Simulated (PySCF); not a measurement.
# HBr (hydrogen bromide) at revPBE/cc-pVTZ

What is the vertical ionisation energy of HBr (hydrogen bromide) at revPBE/cc-pVTZ? Input form: a Python script.

The results are computed with PySCF 2.14.0.

4 further runs of the same task are left out: 4 set aside as unsound or not needed. Runs told in other sessions of the task aren't counted.

**Experimental background.**

Compiled equilibrium bond lengths of gaseous HBr are 0.1414 nm from spectroscopy [12] and 1.4145 Å from microwave spectroscopy [14]; a bond length of 1.41 Å is also tabulated [13]. Rotational constants were obtained from infrared line positions of the gas in an absorption cell, with a grating spectrometer that fully separated the lines of the two bromine isotopes [8]. For H⁷⁹Br, B₀ is 8.3516 ± 0.0001 cm⁻¹ and B₁ is 8.1190 ± 0.0001 cm⁻¹; for H⁸¹Br they are 8.3490 ± 0.0002 and 8.1165 ± 0.0002 cm⁻¹ [8]. The derived equilibrium constant of H⁷⁹Br, Bₑ = 8.4678 ± 0.0001 cm⁻¹ [8], is the one that corresponds to a calculated minimum-energy geometry. A compiled B of 8.46 cm⁻¹ [7] lies close to this equilibrium constant and well above B₀. The same infrared study places the fundamental of H⁷⁹Br at 2558.939 ± 0.001 cm⁻¹, and the first overtone at 5027.378 cm⁻¹ for H⁷⁹Br and 5026.636 cm⁻¹ for H⁸¹Br [8]. It also quotes a third overtone of H⁷⁹Br at 9694.495 cm⁻¹ from earlier photographic work [8]. Anharmonic analysis of the band centres gives a harmonic frequency ωₑ of 2649.855 cm⁻¹ for H⁷⁹Br [8]. Anharmonicity thus lowers the fundamental by about 91 cm⁻¹, and a harmonic calculation belongs beside ωₑ. Of the compiled stretching frequencies, 2558 cm⁻¹ for the vapour [18] matches the fundamental and 2650 cm⁻¹ [12] the harmonic value.

The compiled dissociation energies are 87.5 kcal/mol at 298 K [1], 87 kcal/mol [3] and 362 kJ/mol [2], which agree to within about 4 kJ/mol. A static well depth computed without spin-orbit coupling lies higher than the dissociation energy at absolute zero for two reasons: the zero-point energy of the molecule takes away about 16 kJ/mol, and the spin-orbit stabilisation of the free bromine atom about 15 kJ/mol more. At 298 K, thermal enthalpy restores about 4 kJ/mol. The enthalpy of formation of the gas from the elements is compiled as −36.2 kJ/mol [4, 5] and as −8.66 kcal/mol [6], the same value in different units; at 298 K the reference state of bromine is the liquid, so a calculation that starts from gaseous Br₂ must also include its vaporisation. The permanent dipole moment is compiled as 2.74 × 10⁻³⁰ C m [9], 0.82 D [10] and 0.827 D [11], which agree to about one per cent. Mean polarisability volumes are 3.49 Å³ from molar refraction [16], 3.58 × 10⁻²⁴ cm³ in an older compilation [15] and 3.61 × 10⁻²⁴ cm³ [17]; 1 Å³ equals 10⁻²⁴ cm³, so these values span 0.12 Å³. For the deuterated molecule DBr, the magnitude of the ⁷⁹Br nuclear quadrupole coupling is compiled as 533 MHz [19]. Comparison with a computed electric field gradient also requires the quadrupole moment of the ⁷⁹Br nucleus.

Sources

[1] a printed reference work, on bond dissociation energies of gaseous molecules
[2] a printed reference work, on chemical bonds, bond energies and intermolecular forces
[3] a printed reference work, on electronegativity, bond polarity and oxidation numbers
[4] a printed reference work, on thermochemical and physical properties of inorganic compounds
[5] a printed reference work, on standard thermodynamic data of elements and compounds
[6] a printed reference work, on heats and free energies of formation of compounds
[7] a printed reference work, on rotational energy levels and spectroscopy of linear molecules
[8] "Infrared Spectrum of Hydrobromic Aid" (1960, doi:10.6028/jres.064A.039)
[9] a printed reference work, on preparation and properties of halogens and hydrogen halides
[10] a printed reference work, on bond lengths and dipole moments of small molecules
[11] a printed reference work, on permittivity and dipole moments of gases
[12] a printed reference work, on molecular spectroscopy data for small molecules
[13] a printed reference work, on bond energies and bond lengths of simple molecules
[14] a printed reference work, on bond lengths and angles of gas-phase inorganic molecules
[15] a printed reference work, on heats of formation and intermolecular forces of molecules
[16] a printed reference work, on dipole moments and polarizabilities of small molecules
[17] a printed reference work, on molecular dipole moments, polarizabilities and electron affinities
[18] a printed reference work, on XH stretching frequencies of simple hydrides
[19] a printed reference work, on nuclear quadrupole coupling in diatomic halides

The runs below aren't set against these values.

### 1 The molecule

The species is HBr (2 atoms), meant as a singlet with charge 0. As SMILES, `Br`. The coordinates come from a GFN2-xTB relaxation.

Bond lengths: Br1–H2 1.401 Å.

### 2 A single-point energy at revPBE/cc-pVTZ

Input file job.py:

```python
# Br
from pyscf import gto, dft

mol = gto.Mole()
mol.atom = '''
Br  -0.594900   0.214950  -0.300840
H    0.594900  -0.214950   0.300840
'''
mol.max_memory = 1860
mol.verbose = 4
mol.basis = 'cc-pvtz'
mol.build()

mf = dft.RKS(mol, xc='revpbe')
mf.conv_tol = 1e-10
mf.grids.level = 5
mf.kernel()
if not mf.converged:
    mf = mf.newton().run(mf.mo_coeff, mf.mo_occ)

e_tot = mf.e_tot
print('E = %.10f Eh' % e_tot)
```

The run is started by

```sh
$ OMP_NUM_THREADS=1 python job.py
```

Standard output:

```text
PySCF version 2.14.0

[INPUT] num. atoms = 2
[INPUT] num. electrons = 36
[INPUT] charge = 0
[INPUT] spin (= nelec alpha-beta = 2S) = 0
[INPUT] symmetry False subgroup None
[INPUT] Mole.unit = angstrom
[INPUT] Symbol           X                Y                Z      unit          X                Y                Z       unit  Magmom
[INPUT]  1 Br    -0.594900000000   0.214950000000  -0.300840000000 AA   -1.124198071504   0.406196630475  -0.568505207314 Bohr   0.0
[INPUT]  2 H      0.594900000000  -0.214950000000   0.300840000000 AA    1.124198071504  -0.406196630475   0.568505207314 Bohr   0.0

nuclear repulsion = 13.2211464727622
number of shells = 16
number of NR pGTOs = 127
number of NR cGTOs = 57
basis = cc-pvtz
ecp = {}

******** <class 'pyscf.dft.rks.RKS'> ********
method = RKS
initial guess = minao
damping factor = 0
level_shift factor = 0
DIIS = <class 'pyscf.scf.diis.CDIIS'>
diis_start_cycle = 1
diis_space = 8
diis_damp = 0
SCF conv_tol = 1e-10
SCF conv_tol_grad = None
SCF max_cycles = 50
direct_scf = True
direct_scf_tol = 1e-13
XC library pyscf.dft.libxc version 7.0.0
    S. Lehtola, C. Steigemann, M. J.T. Oliveira, and M. A.L. Marques.,  SoftwareX 7, 1–5 (2018)
XC functionals = revpbe
    Y. Zhang and W. Yang.,  Phys. Rev. Lett. 80, 890 (1998)
    J. P. Perdew, K. Burke, and M. Ernzerhof.,  Phys. Rev. Lett. 77, 3865 (1996)
    J. P. Perdew, K. Burke, and M. Ernzerhof.,  Phys. Rev. Lett. 78, 1396 (1997)
radial grids:
    Treutler-Ahlrichs [JCP 102, 346 (1995); DOI:10.1063/1.469408] (M4) radial grids

becke partition: Becke, JCP 88, 2547 (1988); DOI:10.1063/1.454033
pruning grids: <function nwchem_prune>
grids dens level: 5
symmetrized grids: False
atomic radii adjust function: <function treutler_atomic_radii_adjust>
small_rho_cutoff = 0
Set gradient conv threshold to 1e-05
Initial guess from minao.
tot grids = 68280
init E= -2573.54328357648
  HOMO = -0.298366564832767  LUMO = -0.0358440298229814  gap/eV = 7.14360
cycle= 1 E= -2574.57718747651  delta_E= -1.03  |g|= 0.248  |ddm|= 1.14
  HOMO = -0.25960237496496  LUMO = -0.0385471029379421  gap/eV = 6.01522
cycle= 2 E= -2574.5800111891  delta_E= -0.00282  |g|= 0.144  |ddm|= 0.292
  HOMO = -0.272700431548932  LUMO = -0.0340620580390532  gap/eV = 6.49368
cycle= 3 E= -2574.58331985456  delta_E= -0.00331  |g|= 0.0498  |ddm|= 0.144
  HOMO = -0.270951319472918  LUMO = -0.0357677795387588  gap/eV = 6.39967
cycle= 4 E= -2574.58408515884  delta_E= -0.000765  |g|= 0.0025  |ddm|= 0.0377
  HOMO = -0.271714669610618  LUMO = -0.0361184605241478  gap/eV = 6.41090
cycle= 5 E= -2574.58408617656  delta_E= -1.02e-06  |g|= 0.0011  |ddm|= 0.00301
  HOMO = -0.271522497764721  LUMO = -0.0360350346759732  gap/eV = 6.40794
cycle= 6 E= -2574.58408644312  delta_E= -2.67e-07  |g|= 6.72e-05  |ddm|= 0.000898
  HOMO = -0.271524712250572  LUMO = -0.0360314597459706  gap/eV = 6.40810
cycle= 7 E= -2574.58408644466  delta_E= -1.54e-09  |g|= 4.35e-06  |ddm|= 6.55e-05
  HOMO = -0.271525082422775  LUMO = -0.0360324337640359  gap/eV = 6.40808
cycle= 8 E= -2574.58408644467  delta_E= -6.82e-12  |g|= 6.73e-07  |ddm|= 5.38e-06
  HOMO = -0.271524844439586  LUMO = -0.0360321310243608  gap/eV = 6.40808
Extra cycle  E= -2574.58408644467  delta_E= -2.73e-12  |g|= 5.06e-07  |ddm|= 1.14e-06
converged SCF energy = -2574.58408644467
E = -2574.5840864447 Eh
```

Wall time 1.6 s (1 thread of AMD EPYC 9R45 (Zen 5), shared host); peak memory 0.27 GiB.

### 3 The doublet cation

Input file input.py:

```python
from pyscf import gto, dft

molecule = gto.Mole()
molecule.atom = '''
Br  -0.594900   0.214950  -0.300840
H    0.594900  -0.214950   0.300840
'''
molecule.verbose = 3
molecule.basis = 'cc-pvtz'
molecule.spin = 1
molecule.charge = 1
molecule.max_memory = 1860
molecule.build()

myscf = dft.UKS(molecule)
myscf.xc = 'revpbe'
myscf.conv_tol = 1e-10
myscf.grids.level = 5
myscf.kernel()
if not myscf.converged:
    myscf = myscf.newton().run(myscf.mo_coeff, myscf.mo_occ)

e_tot = myscf.e_tot
print('Final energy', e_tot)
```

The run is started by

```sh
$ OMP_NUM_THREADS=1 python input.py
```

Standard output:

```text
converged SCF energy = -2574.1558191388  <S^2> = 0.75293406  2S+1 = 2.0029319
Final energy -2574.1558191387962
```

Run time: 2 s. Hardware: 1 thread of AMD EPYC 9R45 (Zen 5), shared host; peak memory 0.28 GiB.

### 4 Summary of results

Level: revPBE/cc-pVTZ.

```
                                          quantity           value
                         singlet HBr: total energy  -2574.58409 Eh
                        singlet HBr: dipole moment          0.89 D
                          singlet HBr: HOMO energy        -7.39 eV
                          singlet HBr: LUMO energy        -0.98 eV
                        singlet HBr: HOMO–LUMO gap         6.41 eV
                      doublet cation: total energy  -2574.15582 Eh
doublet cation: HOMO energy (highest over α and β)       -16.23 eV
 doublet cation: LUMO energy (lowest over α and β)       -15.88 eV
                              doublet cation: ⟨S²⟩           0.753
vertical ionisation energy (to the doublet cation)       11.654 eV
```

Removing an electron at fixed nuclei costs 11.65 eV (269 kcal/mol). The negative HOMO energy of the first species, 7.39 eV, lies 4.27 eV below that difference.
